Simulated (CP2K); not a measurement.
# A workflow on HO2 (SMILES [O]O)

We compute energy and gradient (doublet HO2, UPBE/def2-TZVP), then energy and forces (singlet [HO2]+, PBE/def2-TZVP), then energy and gradient (doublet HO2, UPBE/def2-TZVP), then energy and gradient (singlet [HO2]+, PBE/def2-TZVP), then energy and gradient (doublet HO2, UPBE/def2-TZVP), then energy and forces (singlet [HO2]+, PBE/def2-TZVP) of HO2 and its partners. 

The results are computed with CP2K 2026.2.

**What is known from experiment.**

Laser magnetic resonance on the gaseous radical gives the rotational constants. An early determination, taken from a reference work, has A = 20.358 ± 0.003 cm⁻¹, B = 1.1179 ± 0.0008 cm⁻¹ and C = 1.0567 ± 0.0005 cm⁻¹ [3].

Matrix-isolation spectroscopy gives the vibrational fundamentals. A reference work lists the O–H stretch at 3414 cm⁻¹, the bend at 1389 cm⁻¹ and the O–O stretch at 1101 cm⁻¹ [8]. Infrared spectra of carbon-doped solid argon at 10 K, irradiated with vacuum-ultraviolet light, show a band at 1388.5 cm⁻¹ that is assigned to HOO and labelled ν₁ [7]. Its position is that of the bend, usually numbered ν₂. The O–H stretch needs the most care in a comparison: a harmonic calculation on the free molecule should lie higher by roughly 250 cm⁻¹, mostly through anharmonicity, with a matrix shift of some 20 cm⁻¹ included.

Electron spectroscopy of the gas gives a vertical ionisation energy of 11.5 eV for the outermost valence shell [1]. Another reference work gives a first ionisation energy of 11.35 ± 0.01 eV [2]. The lower figure is what would be expected of an adiabatic threshold, so the two need not conflict.

Thermochemical compilations give the enthalpy of formation of the gas from the elements. One evaluation has 15.2 kJ/mol at 0 K and 12.3 kJ/mol at 298 K [4]. An older 298 K value of 13.8 ± 3.3 kJ/mol [6] agrees with the latter within its uncertainty, whereas another old value, 22.2 ± 8 kJ/mol [5], is too high. Zero-point motion raises the 0 K enthalpy by roughly 15 kJ/mol over a purely electronic reaction energy, because the radical holds more zero-point energy than the H₂ and O₂ from which it is formed.

Sources

[1] a printed reference work, on molecular photoionization in astrophysics and aeronomy
[2] a printed reference work, on ionisation energies of gas-phase atoms and small molecules
[3] a printed reference work, on laser magnetic resonance spectra of gaseous free radicals
[4] a printed reference work, on gas-phase enthalpies of formation of atmospheric species
[5] a printed reference work, on heats of formation of free radicals
[6] a printed reference work, on standard thermodynamic properties of minerals and gases
[7] "Laboratory experiments on the low temperature formation of carbonaceous grains in the ISM" (2017, arXiv:1710.08445)
[8] a printed reference work, on vibrational frequencies of small inorganic molecules

This is context; the session makes no direct comparison.

## (1) The structure to begin with

HO2: 3 atoms, total charge 0, spin state doublet. As SMILES, `[O]O`. The coordinates come from a GFN2-xTB relaxation.

Bond lengths: O1–O2 1.302 Å, O2–H3 0.983 Å. Angles: O1–O2–H3 108.4°.

## (2) Energy and gradient at UPBE/def2-TZVP (lmaxn0 2) (run 1)

molecule.xyz

```xyz
3

O     -0.366460     0.947510    -0.094170
O     -0.239810    -0.346560    -0.168450
H      0.606270    -0.600950     0.262620
```

job.inp

```
&GLOBAL
   PROJECT_NAME job
   RUN_TYPE ENERGY_FORCE
   PRINT_LEVEL MEDIUM
&END GLOBAL

&FORCE_EVAL
   METHOD QUICKSTEP
   &DFT
      BASIS_SET_FILE_NAME ./def2_tzvp.basis
      POTENTIAL_FILE_NAME POTENTIAL
      CHARGE 0
      MULTIPLICITY 2
      UKS T
      &QS
         METHOD GAPW
         EPS_DEFAULT 1.0E-10
         LMAXN0 2
      &END QS
      &MGRID
         CUTOFF 280
         REL_CUTOFF 50
         NGRIDS 4
      &END MGRID
      &POISSON
         PERIODIC NONE
         POISSON_SOLVER WAVELET
      &END POISSON
      &SCF
         SCF_GUESS ATOMIC
         EPS_SCF 1.0E-06
         MAX_SCF 30
         &OT ON
            MINIMIZER DIIS
            PRECONDITIONER FULL_ALL
         &END OT
         &OUTER_SCF
            EPS_SCF 1.0E-06
            MAX_SCF 8
         &END OUTER_SCF
      &END SCF
      &XC
         &XC_FUNCTIONAL PBE
         &END XC_FUNCTIONAL
      &END XC
      &PRINT
         &MOMENTS
            PERIODIC F
            REFERENCE COM
            MAX_MOMENT 1
         &END MOMENTS
         &MO_CUBES
            NLUMO 3
            NHOMO -1
            WRITE_CUBE F
         &END MO_CUBES
         &HIRSHFELD OFF
         &END HIRSHFELD
      &END PRINT
   &END DFT
   &SUBSYS
      &CELL
         ABC [angstrom] 8.5 8.5 8.5
         PERIODIC NONE
      &END CELL
      &TOPOLOGY
         COORD_FILE_NAME molecule.xyz
         COORD_FILE_FORMAT XYZ
         &CENTER_COORDINATES
         &END CENTER_COORDINATES
      &END TOPOLOGY
      &KIND O
         BASIS_SET def2-TZVP
         POTENTIAL ALL
      &END KIND
      &KIND H
         BASIS_SET def2-TZVP
         POTENTIAL ALL
      &END KIND
   &END SUBSYS
   &PRINT
      &FORCES ON
      &END FORCES
   &END PRINT
&END FORCE_EVAL
```

Command:

```console
$ OMP_NUM_THREADS=2 cp2k.psmp -i job.inp > job.out 2>&1
```

The program printed:

```text
CP2K| version string:                                       CP2K version 2026.2
 CP2K| Input file name                                                   job.inp

[... 274 lines left out ...]
                  Iteration          Convergence                     Energy [au]
[... 78 lines left out ...]
  Core Hamiltonian energy:                                    -12.47264153464459
[... 42 lines left out ...]
  Exchange-correlation energy:                                 -6.21486964419609
[... 48 lines left out ...]
 WARNING : did not converge in ot_eigensolver
 number of iterations          299  exceeded maximum
[... 6 lines left out ...]
 WARNING : did not converge in ot_eigensolver
 number of iterations          299  exceeded maximum
[... 51 lines left out ...]
 -------------------------------------------------------------------------------
```

It took 25 s on 2 threads of Arm Neoverse V2, shared host; peak memory 0.49 GiB.

## (3) The singlet cation: energy and forces at PBE/def2-TZVP (lmaxn0 2) (run 2)

molecule.xyz is that of step 2.

mol.inp

```
&FORCE_EVAL
  METHOD QUICKSTEP
  &DFT
    BASIS_SET_FILE_NAME ./def2_tzvp.basis
    POTENTIAL_FILE_NAME POTENTIAL
    CHARGE 1
    MULTIPLICITY 1
    ! Quickstep
    &QS
      METHOD GAPW
      EPS_DEFAULT 1.0E-10
      LMAXN0 2
    &END QS
    ! plane-wave cutoff in Ry
    &MGRID
      CUTOFF 280
      REL_CUTOFF 50
      NGRIDS 4
    &END MGRID
    &POISSON
      PERIODIC NONE
      POISSON_SOLVER WAVELET
    &END POISSON
    &SCF
      SCF_GUESS ATOMIC
      EPS_SCF 1.0E-06
      MAX_SCF 80
      ADDED_MOS 10
      &DIAGONALIZATION
        ALGORITHM STANDARD
      &END DIAGONALIZATION
      &MIXING
        METHOD PULAY_MIXING
        ALPHA 0.2
        NBUFFER 4
      &END MIXING
    &END SCF
    ! exchange and correlation
    &XC
      &XC_FUNCTIONAL PBE
      &END XC_FUNCTIONAL
    &END XC
    ! extra output
    &PRINT
      &MOMENTS
        PERIODIC F
        REFERENCE COM
        MAX_MOMENT 1
      &END MOMENTS
      &MO ON
        ENERGIES T
        OCCUPATION_NUMBERS T
        NDIGITS 6
        &EACH
          QS_SCF 0
        &END EACH
        ADD_LAST NUMERIC
      &END MO
      &HIRSHFELD OFF
      &END HIRSHFELD
    &END PRINT
  &END DFT
  ! atoms, cell and kinds
  &SUBSYS
    ! box in angstrom
    &CELL
      ABC [angstrom] 8.5 8.5 8.5
      PERIODIC NONE
    &END CELL
    &TOPOLOGY
      COORD_FILE_NAME molecule.xyz
      COORD_FILE_FORMAT XYZ
      &CENTER_COORDINATES
      &END CENTER_COORDINATES
    &END TOPOLOGY
    &KIND O
      BASIS_SET def2-TZVP
      POTENTIAL ALL
    &END KIND
    &KIND H
      BASIS_SET def2-TZVP
      POTENTIAL ALL
    &END KIND
  &END SUBSYS
  ! extra output
  &PRINT
    &FORCES ON
    &END FORCES
  &END PRINT
&END FORCE_EVAL

&GLOBAL
  PROJECT mol
  RUN_TYPE ENERGY_FORCE
  PRINT_LEVEL MEDIUM
&END GLOBAL
```

Command:

```console
$ OMP_NUM_THREADS=2 cp2k.psmp -i mol.inp > mol.out 2>&1
```

The program printed:

```text
CP2K| version string:                                       CP2K version 2026.2
 CP2K| Input file name                                                   mol.inp

[... 211 lines left out ...]
  Step     Update method      Time    Convergence         Total energy    Change
[... 94 lines left out ...]
  Hartree energy:                                              37.53572938553176
[... 5 lines left out ...]
  Total energy:                                              -149.68316024651872
[... 5 lines left out ...]
 *  \___/     SCF run NOT converged. To continue the calculation regardless,   *
 *    |             please set the keyword IGNORE_CONVERGENCE_FAILURE.         *
[... 5 lines left out ...]
 ===== Routine Calling Stack =====

            4 scf_env_do_scf
            3 qs_energies
            2 qs_forces
            1 CP2K

Program received signal SIGABRT: Process abort signal.
```

It took 28 s on 2 threads of Arm Neoverse V2, shared host; peak memory 0.52 GiB.

The iterations ended before the threshold was met.

Run 3 isn't shown in full; the table further down has it.

## (4) The singlet cation: energy and forces at PBE/def2-TZVP (lmaxn0 4) (run 4)

molecule.xyz is that of step 3.

job.inp

```
&FORCE_EVAL
  METHOD Quickstep
  &DFT
    BASIS_SET_FILE_NAME ./def2_tzvp.basis
    POTENTIAL_FILE_NAME POTENTIAL
    CHARGE 1
    ! Quickstep
    &QS
      METHOD GAPW
      EPS_DEFAULT 1.0E-10
      LMAXN0 4
    &END QS
    ! plane-wave cutoff in Ry
    &MGRID
      CUTOFF 280
      REL_CUTOFF 50
      NGRIDS 4
    &END MGRID
    &POISSON
      PERIODIC NONE
      POISSON_SOLVER WAVELET
    &END POISSON
    ! self-consistent field
    &SCF
      SCF_GUESS ATOMIC
      EPS_SCF 1.0E-06
      MAX_SCF 80
      ADDED_MOS 10
      &DIAGONALIZATION
        ALGORITHM STANDARD
      &END DIAGONALIZATION
      &MIXING
        METHOD PULAY_MIXING
        ALPHA 0.2
        NBUFFER 4
      &END MIXING
    &END SCF
    ! functional
    &XC
      &XC_FUNCTIONAL PBE
      &END XC_FUNCTIONAL
    &END XC
    ! extra output
    &PRINT
      &MOMENTS
        PERIODIC F
        REFERENCE COM
        MAX_MOMENT 1
      &END MOMENTS
      &MO ON
        ENERGIES T
        OCCUPATION_NUMBERS T
        NDIGITS 6
        &EACH
          QS_SCF 0
        &END EACH
        ADD_LAST NUMERIC
      &END MO
      &HIRSHFELD OFF
      &END HIRSHFELD
    &END PRINT
  &END DFT
  ! structure
  &SUBSYS
    &CELL
      ABC 8.5 8.5 8.5
      PERIODIC NONE
    &END CELL
    &TOPOLOGY
      COORD_FILE_NAME molecule.xyz
      COORD_FILE_FORMAT XYZ
      &CENTER_COORDINATES
      &END CENTER_COORDINATES
    &END TOPOLOGY
    &KIND O
      BASIS_SET def2-TZVP
      POTENTIAL ALL
    &END KIND
    &KIND H
      BASIS_SET def2-TZVP
      POTENTIAL ALL
    &END KIND
  &END SUBSYS
  &PRINT
    &FORCES ON
    &END FORCES
  &END PRINT
&END FORCE_EVAL

&GLOBAL
  PROJECT job
  RUN_TYPE ENERGY_FORCE
  PRINT_LEVEL MEDIUM
&END GLOBAL
```

Command:

```console
$ OMP_NUM_THREADS=2 cp2k.psmp -i job.inp -o job.out
```

The program printed:

```text
CP2K| version string:                                       CP2K version 2026.2
 CP2K| Input file name                                                   job.inp

[... 211 lines left out ...]
  Step     Update method      Time    Convergence         Total energy    Change
[... 94 lines left out ...]
  Hartree energy:                                              38.51023846164372
[... 5 lines left out ...]
  Total energy:                                              -149.60263548218819
[... 5 lines left out ...]
 *  \___/     SCF run NOT converged. To continue the calculation regardless,   *
 *    |             please set the keyword IGNORE_CONVERGENCE_FAILURE.         *
[... 5 lines left out ...]
 ===== Routine Calling Stack =====

            4 scf_env_do_scf
            3 qs_energies
            2 qs_forces
            1 CP2K

Program received signal SIGABRT: Process abort signal.
```

Run time: 28 s. Hardware: 2 threads of Arm Neoverse V2, shared host; peak memory 0.53 GiB.

The run stopped without converging.

Run 5 isn't shown in full; the table further down has it.

## (5) The singlet cation: energy and gradient at PBE/def2-TZVP (lmaxn0 6) (run 6)

molecule.xyz is that of step 4.

gas.inp

```
&GLOBAL
    PROJECT gas
    RUN_TYPE ENERGY_FORCE
    PRINT_LEVEL MEDIUM
&END GLOBAL

&FORCE_EVAL
    METHOD QUICKSTEP
    &DFT
        BASIS_SET_FILE_NAME ./def2_tzvp.basis
        POTENTIAL_FILE_NAME POTENTIAL
        CHARGE 1
        # Quickstep
        &QS
            METHOD GAPW
            EPS_DEFAULT 1.0E-10
            LMAXN0 6
        &END QS
        # plane-wave cutoff in Ry
        &MGRID
            CUTOFF 280
            REL_CUTOFF 50
            NGRIDS 4
        &END MGRID
        # cluster boundary conditions
        &POISSON
            PERIODIC NONE
            POISSON_SOLVER WAVELET
        &END POISSON
        &SCF
            SCF_GUESS ATOMIC
            EPS_SCF 1.0E-06
            MAX_SCF 80
            ADDED_MOS 10
            &DIAGONALIZATION
                ALGORITHM STANDARD
            &END DIAGONALIZATION
            &MIXING
                METHOD PULAY_MIXING
                ALPHA 0.2
                NBUFFER 4
            &END MIXING
        &END SCF
        # exchange and correlation
        &XC
            &XC_FUNCTIONAL PBE
            &END XC_FUNCTIONAL
        &END XC
        &PRINT
            &MOMENTS
                PERIODIC F
                REFERENCE COM
                MAX_MOMENT 1
            &END MOMENTS
            &MO ON
                ENERGIES T
                OCCUPATION_NUMBERS T
                NDIGITS 6
                &EACH
                    QS_SCF 0
                &END EACH
                ADD_LAST NUMERIC
            &END MO
            &HIRSHFELD OFF
            &END HIRSHFELD
        &END PRINT
    &END DFT
    &SUBSYS
        # vacuum box
        &CELL
            ABC 8.5 8.5 8.5
            PERIODIC NONE
        &END CELL
        &TOPOLOGY
            COORD_FILE_NAME molecule.xyz
            COORD_FILE_FORMAT XYZ
            &CENTER_COORDINATES
            &END CENTER_COORDINATES
        &END TOPOLOGY
        &KIND O
            BASIS_SET def2-TZVP
            POTENTIAL ALL
        &END KIND
        &KIND H
            BASIS_SET def2-TZVP
            POTENTIAL ALL
        &END KIND
    &END SUBSYS
    # extra output
    &PRINT
        &FORCES ON
        &END FORCES
    &END PRINT
&END FORCE_EVAL
```

Command:

```console
$ OMP_NUM_THREADS=2 cp2k.psmp -i gas.inp > gas.out 2>&1
```

The program printed:

```text
CP2K| version string:                                       CP2K version 2026.2
 CP2K| Input file name                                                   gas.inp

[... 211 lines left out ...]
  Step     Update method      Time    Convergence         Total energy    Change
[... 94 lines left out ...]
  Hartree energy:                                              39.29802184506988
[... 5 lines left out ...]
  Total energy:                                              -149.69187471512410
[... 5 lines left out ...]
 *  \___/     SCF run NOT converged. To continue the calculation regardless,   *
 *    |             please set the keyword IGNORE_CONVERGENCE_FAILURE.         *
[... 5 lines left out ...]
 ===== Routine Calling Stack =====

            4 scf_env_do_scf
            3 qs_energies
            2 qs_forces
            1 CP2K

Program received signal SIGABRT: Process abort signal.
```

It took 28 s on 2 threads of Arm Neoverse V2, shared host; peak memory 0.53 GiB.

The run stopped without converging.

## (6) All runs side by side

```csv
run,level,SCF iteration cap,solver,ot minimizer,partner,energy (Eh),wall time
1,UPBE/def2-TZVP (lmaxn0 2),30,OT,DIIS,base,-150.826774,25 s
2,PBE/def2-TZVP (lmaxn0 2),80,DIAG,–,cation,not converged,28 s
3,UPBE/def2-TZVP (lmaxn0 4),30,OT,DIIS,base,-150.827043,24 s
4,PBE/def2-TZVP (lmaxn0 4),80,DIAG,–,cation,not converged,28 s
5,UPBE/def2-TZVP (lmaxn0 6),30,OT,DIIS,base,-150.827041,24 s
6,PBE/def2-TZVP (lmaxn0 6),80,DIAG,–,cation,not converged,28 s
```

## (7) What came out

| quantity | value |
| --- | --- |
| run 5, UPBE/def2-TZVP: total energy | -150.82704 Eh |
| run 5, UPBE/def2-TZVP: dipole moment | 2.35 D |
| run 5, UPBE/def2-TZVP: HOMO energy (highest over α and β) | -6.03 eV |
| run 5, UPBE/def2-TZVP: LUMO energy (lowest over α and β) | -4.50 eV |
| run 5, UPBE/def2-TZVP: ⟨S²⟩ | 0.752 |
| run 5, UPBE/def2-TZVP: largest force on an atom | 1.511 eV/Å |

**Reading.** All runs together took 2.6 min, the longest 28 s. 3 of the 6 runs gave no usable result.
